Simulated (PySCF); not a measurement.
# CO2: fields and orbitals, part 4 of 4

For CO2, the scripts below treat its π system by CASSCF and NEVPT2, see where an electron leaves and enters, analyse its density (charges, bond critical points, surface potential), localise its valence orbitals and compute its lowest excited states.

PySCF 2.14.0; Gaussian basis, gas phase. Earlier steps stand in the parts before.

### Step 9. Excited states (PBE0/def2-svpd)

Input file input.py:

```python
import numpy as np
from pyscf import gto, scf, dft, tdscf
from pyscf.scf import atom_ks, atom_hf
from scipy.linalg import block_diag

def solve(mol, dm0=None, hcore=None):
    mf = (dft.UKS if mol.spin else dft.RKS)(mol, xc='pbe0')
    mf.grids.level = 3
    mf = mf.density_fit(auxbasis='def2-universal-jkfit')
    mf.conv_tol, mf.max_cycle = 1e-8, 80
    if hcore is not None:
        mf.get_hcore = lambda *args: hcore
    mf.kernel(dm0)
    if not mf.converged:
        mf = mf.newton().run(mf.mo_coeff, mf.mo_occ, max_cycle=30)
    assert mf.converged, 'SCF not converged'
    return mf

mol = gto.M(atom='''
O     -1.14366     0.00005     0.00000
C      0.00000    -0.00013     0.00000
O      1.14366     0.00005     0.00000
''', basis='def2-svpd', charge=0, spin=0, verbose=4)
mf = solve(mol)
td = mf.TDDFT()
td.nstates, td.singlet, td.conv_tol = 4, True, 1e-5
td.kernel()
td.analyze()
x, y = np.array([p[0] for p in td.xy]), np.array([p[1] + 0 * p[0] for p in td.xy])
f, mu = td.oscillator_strength(), td.transition_dipole()
nto = [td.get_nto(state=i + 1, verbose=4) for i in range(len(td.e))]
# spherically averaged free atoms, for the promolecule
atm = atom_ks.get_atm_nrks(mol, xc='pbe0')
pro = block_diag(*[(atm[a[0]][2] * atm[a[0]][3]) @ atm[a[0]][2].T for a in mol._atom])
np.savez('result.npz', e=td.e, f=f, ok=td.converged, w=[n[0] for n in nto], nto=[n[1] for n in nto], x=x, y=y, c=mf.mo_coeff, occ=mf.mo_occ, eps=mf.mo_energy, pro=pro, mu=mu)
```

The run is started by

```console
$ OMP_NUM_THREADS=1 python input.py
```

Log:

```text
[ENV] PYSCF_TMPDIR <dir>
[ENV] PYSCF_MAX_MEMORY 1650
[INPUT] verbose = 4
[INPUT] num. atoms = 3
[INPUT] num. electrons = 22
[INPUT] charge = 0
[INPUT] spin (= nelec alpha-beta = 2S) = 0
[INPUT] symmetry False subgroup None
[INPUT] Mole.unit = angstrom
[INPUT] Symbol           X                Y                Z      unit          X                Y                Z       unit  Magmom
[INPUT]  1 O     -1.143660000000   0.000050000000   0.000000000000 AA   -2.161204179620   0.000094486306   0.000000000000 Bohr   0.0
[INPUT]  2 C      0.000000000000  -0.000130000000   0.000000000000 AA    0.000000000000  -0.000245664396   0.000000000000 Bohr   0.0
[INPUT]  3 O      1.143660000000   0.000050000000   0.000000000000 AA    2.161204179620   0.000094486306   0.000000000000 Bohr   0.0

nuclear repulsion = 59.2262406384354
number of shells = 26
number of NR pGTOs = 96
number of NR cGTOs = 66
basis = def2-svpd
ecp = {}

******** <class 'pyscf.df.df_jk.DFRKS'> ********
method = DFRKS
initial guess = minao
damping factor = 0
level_shift factor = 0
DIIS = <class 'pyscf.scf.diis.CDIIS'>
diis_start_cycle = 1
diis_space = 8
diis_damp = 0
SCF conv_tol = 1e-08
SCF conv_tol_grad = None
SCF max_cycles = 80
direct_scf = False
XC library pyscf.dft.libxc version 7.0.0
    S. Lehtola, C. Steigemann, M. J.T. Oliveira, and M. A.L. Marques.,  SoftwareX 7, 1–5 (2018)
XC functionals = pbe0
    C. Adamo and V. Barone.,  J. Chem. Phys. 110, 6158 (1999)
    M. Ernzerhof and G. E. Scuseria.,  J. Chem. Phys. 110, 5029 (1999)
radial grids:
    Treutler-Ahlrichs [JCP 102, 346 (1995); DOI:10.1063/1.469408] (M4) radial grids

becke partition: Becke, JCP 88, 2547 (1988); DOI:10.1063/1.454033
pruning grids: <function nwchem_prune at 0xf764f09d0040>
grids dens level: 3
symmetrized grids: False
atomic radii adjust function: <function treutler_atomic_radii_adjust at 0xf764f09d0720>
small_rho_cutoff = 0
Set gradient conv threshold to 0.0001
Initial guess from minao.
tot grids = 42288
******** <class 'pyscf.df.df.DF'> ********
auxbasis = def2-universal-jkfit
init E= -188.817993412329
  HOMO = -0.441309541686166  LUMO = -0.0129282296510995  gap/eV = 11.65685
cycle= 1 E= -188.138668965369  delta_E= 0.679  |g|= 0.797  |ddm|= 2.44
  HOMO = -0.320032824310154  LUMO = -0.00513286784983347  gap/eV = 8.56886
cycle= 2 E= -187.943704187948  delta_E= 0.195  |g|= 1.33  |ddm|= 1.58
  HOMO = -0.396148370083914  LUMO = 0.000211070456431983  gap/eV = 10.78549
cycle= 3 E= -188.255463695773  delta_E= -0.312  |g|= 0.0159  |ddm|= 1.05
  HOMO = -0.399754781619133  LUMO = -0.000452018209929683  gap/eV = 10.86558
cycle= 4 E= -188.255508487038  delta_E= -4.48e-05  |g|= 0.00605  |ddm|= 0.0354
  HOMO = -0.398217236278424  LUMO = 0.000126986026616649  gap/eV = 10.83950
cycle= 5 E= -188.255516221683  delta_E= -7.73e-06  |g|= 0.00144  |ddm|= 0.00743
  HOMO = -0.398489581604766  LUMO = 5.64600047665564e-05  gap/eV = 10.84499
cycle= 6 E= -188.255516579773  delta_E= -3.58e-07  |g|= 0.000195  |ddm|= 0.00124
  HOMO = -0.398493427325685  LUMO = 5.97518119196394e-05  gap/eV = 10.84518
cycle= 7 E= -188.255516587031  delta_E= -7.26e-09  |g|= 3.66e-06  |ddm|= 0.000248
  HOMO = -0.398493104291082  LUMO = 5.96963085452984e-05  gap/eV = 10.84517
Extra cycle  E= -188.255516587037  delta_E= -5.23e-12  |g|= 1.21e-06  |ddm|= 9.89e-06
converged SCF energy = -188.255516587037

******** <class 'pyscf.tdscf.rks.TDDFT'> for <class 'pyscf.df.df_jk.DFRKS'> ********
nstates = 4 singlet
deg_eia_thresh = 1.000e-03
wfnsym = None
conv_tol = 1e-05
eigh lindep = 1e-12
eigh level_shift = 0
eigh max_cycle = 100

Excitation energies (eV)
[9.19318906 9.19328834 9.20374152 9.5451777 ]

** Singlet excitation energies and oscillator strengths **
Excited State   1:      9.19319 eV    134.87 nm  f=0.0000
      10 -> 12       -0.69817
Excited State   2:      9.19329 eV    134.86 nm  f=0.0000
      11 -> 12        0.70144
Excited State   3:      9.20374 eV    134.71 nm  f=0.0000
      10 -> 14        0.49723
      11 -> 13       -0.49745
Excited State   4:      9.54518 eV    129.89 nm  f=0.0000
      10 -> 14       -0.49983
      11 -> 13       -0.49982

** Transition electric dipole moments (AU) **
state          X           Y           Z        Dip. S.      Osc.
  1        -0.0000      0.0000     -0.0000      0.0000      0.0000
  2        -0.0003      0.0000     -0.0000      0.0000      0.0000
  3         0.0000     -0.0000      0.0000      0.0000      0.0000
  4        -0.0000      0.0000      0.0000      0.0000      0.0000

** Transition velocity dipole moments (imaginary part, AU) **
state          X           Y           Z        Dip. S.      Osc.
  1        -0.0000     -0.0000      0.0000      0.0000      0.0000
  2        -0.0001      0.0000      0.0000      0.0000      0.0000
  3         0.0000      0.0000     -0.0000      0.0000      0.0000
  4         0.0000      0.0000     -0.0000      0.0000      0.0000

** Transition magnetic dipole moments (imaginary part, AU) **
state          X           Y           Z
  1        -0.0000      0.6958      0.0000
  2        -0.0000     -0.0000      0.6991
  3         0.0000     -0.0678      0.0000
  4         0.0000      0.0022     -0.0000
State 1: 9.19319 eV  NTO largest component 0.9945674041624473
    occ-NTO: 1.000000 (MO #10)
    vir-NTO: 0.989957 (MO #12)
State 2: 9.19329 eV  NTO largest component 0.9990056446631894
    occ-NTO: 1.000000 (MO #11)
    vir-NTO: 0.992382 (MO #12)
State 3: 9.20374 eV  NTO largest component 0.5041257717348275
    occ-NTO: 1.000000 (MO #10)
    vir-NTO: 0.989755 (MO #14)
State 4: 9.54518 eV  NTO largest component 0.4997430357077196
    occ-NTO: 1.000000 (MO #10)
    vir-NTO: 0.999785 (MO #14)
Spherically averaged atomic KS for {'O', 'C'}

******** <class 'pyscf.scf.atom_ks.AtomSphAverageRKS'> ********
method = AtomSphAverageRKS
initial guess = vsap
damping factor = 0
level_shift factor = 0
diis_start_cycle = 1
diis_space = 12
SCF conv_tol = 1e-09
SCF conv_tol_grad = None
SCF max_cycles = 50
direct_scf = True
direct_scf_tol = 1e-13
XC library pyscf.dft.libxc version 7.0.0
    S. Lehtola, C. Steigemann, M. J.T. Oliveira, and M. A.L. Marques.,  SoftwareX 7, 1–5 (2018)
XC functionals = pbe0
    C. Adamo and V. Barone.,  J. Chem. Phys. 110, 6158 (1999)
    M. Ernzerhof and G. E. Scuseria.,  J. Chem. Phys. 110, 5029 (1999)
radial grids:
    Treutler-Ahlrichs [JCP 102, 346 (1995); DOI:10.1063/1.469408] (M4) radial grids

becke partition: Becke, JCP 88, 2547 (1988); DOI:10.1063/1.454033
pruning grids: <function nwchem_prune at 0xf764f09d0040>
grids dens level: 3
symmetrized grids: False
atomic radii adjust function: <function treutler_atomic_radii_adjust at 0xf764f09d0720>
User specified grid scheme (100, 434)
small_rho_cutoff = 0
Set gradient conv threshold to 3.16228e-05
tot grids = 24752
init E= -15.5225939240417
cycle= 1 E= -15.5244360867041  delta_E= -0.00184  |g|=    0  |ddm|= 0.166
cycle= 2 E= -15.5246942051004  delta_E= -0.000258  |g|=    0  |ddm|= 0.109
cycle= 3 E= -15.526214541  delta_E= -0.00152  |g|=    0  |ddm|= 0.0553
cycle= 4 E= -15.5262150454325  delta_E= -5.04e-07  |g|=    0  |ddm|= 0.00451
cycle= 5 E= -15.5262175931608  delta_E= -2.55e-06  |g|=    0  |ddm|= 0.00229
cycle= 6 E= -15.5262175941251  delta_E= -9.64e-10  |g|=    0  |ddm|= 0.000197
Extra cycle  E= -15.5262175949249  delta_E= -8e-10  |g|=    0  |ddm|= 0.000182
Atomic HF for atom  O  converged. SCF energy = -15.5262175949249

******** <class 'pyscf.scf.atom_ks.AtomSphAverageRKS'> ********
method = AtomSphAverageRKS
initial guess = vsap
damping factor = 0
level_shift factor = 0
diis_start_cycle = 1
diis_space = 12
SCF conv_tol = 1e-09
SCF conv_tol_grad = None
SCF max_cycles = 50
direct_scf = True
direct_scf_tol = 1e-13
XC library pyscf.dft.libxc version 7.0.0
    S. Lehtola, C. Steigemann, M. J.T. Oliveira, and M. A.L. Marques.,  SoftwareX 7, 1–5 (2018)
XC functionals = pbe0
    C. Adamo and V. Barone.,  J. Chem. Phys. 110, 6158 (1999)
    M. Ernzerhof and G. E. Scuseria.,  J. Chem. Phys. 110, 5029 (1999)
radial grids:
    Treutler-Ahlrichs [JCP 102, 346 (1995); DOI:10.1063/1.469408] (M4) radial grids

becke partition: Becke, JCP 88, 2547 (1988); DOI:10.1063/1.454033
pruning grids: <function nwchem_prune at 0xf764f09d0040>
grids dens level: 3
symmetrized grids: False
atomic radii adjust function: <function treutler_atomic_radii_adjust at 0xf764f09d0720>
User specified grid scheme (100, 434)
small_rho_cutoff = 0
Set gradient conv threshold to 3.16228e-05
tot grids = 24752
init E= 21.6184059130631
cycle= 1 E= 21.5993051463621  delta_E= -0.0191  |g|=    0  |ddm|= 0.51
cycle= 2 E= 21.5951224666686  delta_E= -0.00418  |g|=    0  |ddm|= 0.257
cycle= 3 E= 21.5937650901056  delta_E= -0.00136  |g|=    0  |ddm|= 0.124
cycle= 4 E= 21.5935327093728  delta_E= -0.000232  |g|=    0  |ddm|= 0.0592
cycle= 5 E= 21.5934576748048  delta_E= -7.5e-05  |g|=    0  |ddm|= 0.0294
cycle= 6 E= 21.5934450086477  delta_E= -1.27e-05  |g|=    0  |ddm|= 0.0138
cycle= 7 E= 21.593440937508  delta_E= -4.07e-06  |g|=    0  |ddm|= 0.00687
cycle= 8 E= 21.5934402472878  delta_E= -6.9e-07  |g|=    0  |ddm|= 0.00321
cycle= 9 E= 21.5934400256843  delta_E= -2.22e-07  |g|=    0  |ddm|= 0.0016
cycle= 10 E= 21.5934399880723  delta_E= -3.76e-08  |g|=    0  |ddm|= 0.000749
cycle= 11 E= 21.5934399759996  delta_E= -1.21e-08  |g|=    0  |ddm|= 0.000374
cycle= 12 E= 21.59343997395  delta_E= -2.05e-09  |g|=    0  |ddm|= 0.000175
cycle= 13 E= 21.5934399731546  delta_E= -7.95e-10  |g|=    0  |ddm|= 5.16e-05
Extra cycle  E= 21.5934399731414  delta_E= -1.32e-11  |g|=    0  |ddm|= 1.4e-05
Atomic HF for atom  C  converged. SCF energy = 21.5934399731414
```

It took 42 s on 1 thread of Arm Neoverse N1, shared host; peak memory 0.31 GiB.

### Step 10. Post-processing

Full linear response singlet states:

```csv
state,energy (eV),f,leading pair's weight
S1,9.19,0.000,0.99
S2,9.19,0.000,1.00
S3,9.20,0.000,0.50
S4,9.54,0.000,0.50
```

### Step 11. Summary of results

This closing draws on all 4 parts.

| quantity | value |
| --- | --- |
| triplet less singlet, CASSCF and NEVPT2 (def2-svpd) | +8.72 and +9.51 eV |
| weight of the leading determinant | 0.98 |
| dipole moment (PBE0/def2-svp) | 0.00 D |
| HOMO, LUMO (PBE0/def2-svp) | -10.54, 1.51 eV |
| localised occupied orbitals above −45 eV (wB97X/6-31g*) | 8 |
| lowest singlet excitation (PBE0/def2-svpd) | 9.19 eV |

At PBE0/def2-svp: The highest Hirshfeld charge is on C2 (+0.33 e), the lowest on O1 and O3 (−0.17 e). The geometry was not optimised at these levels.
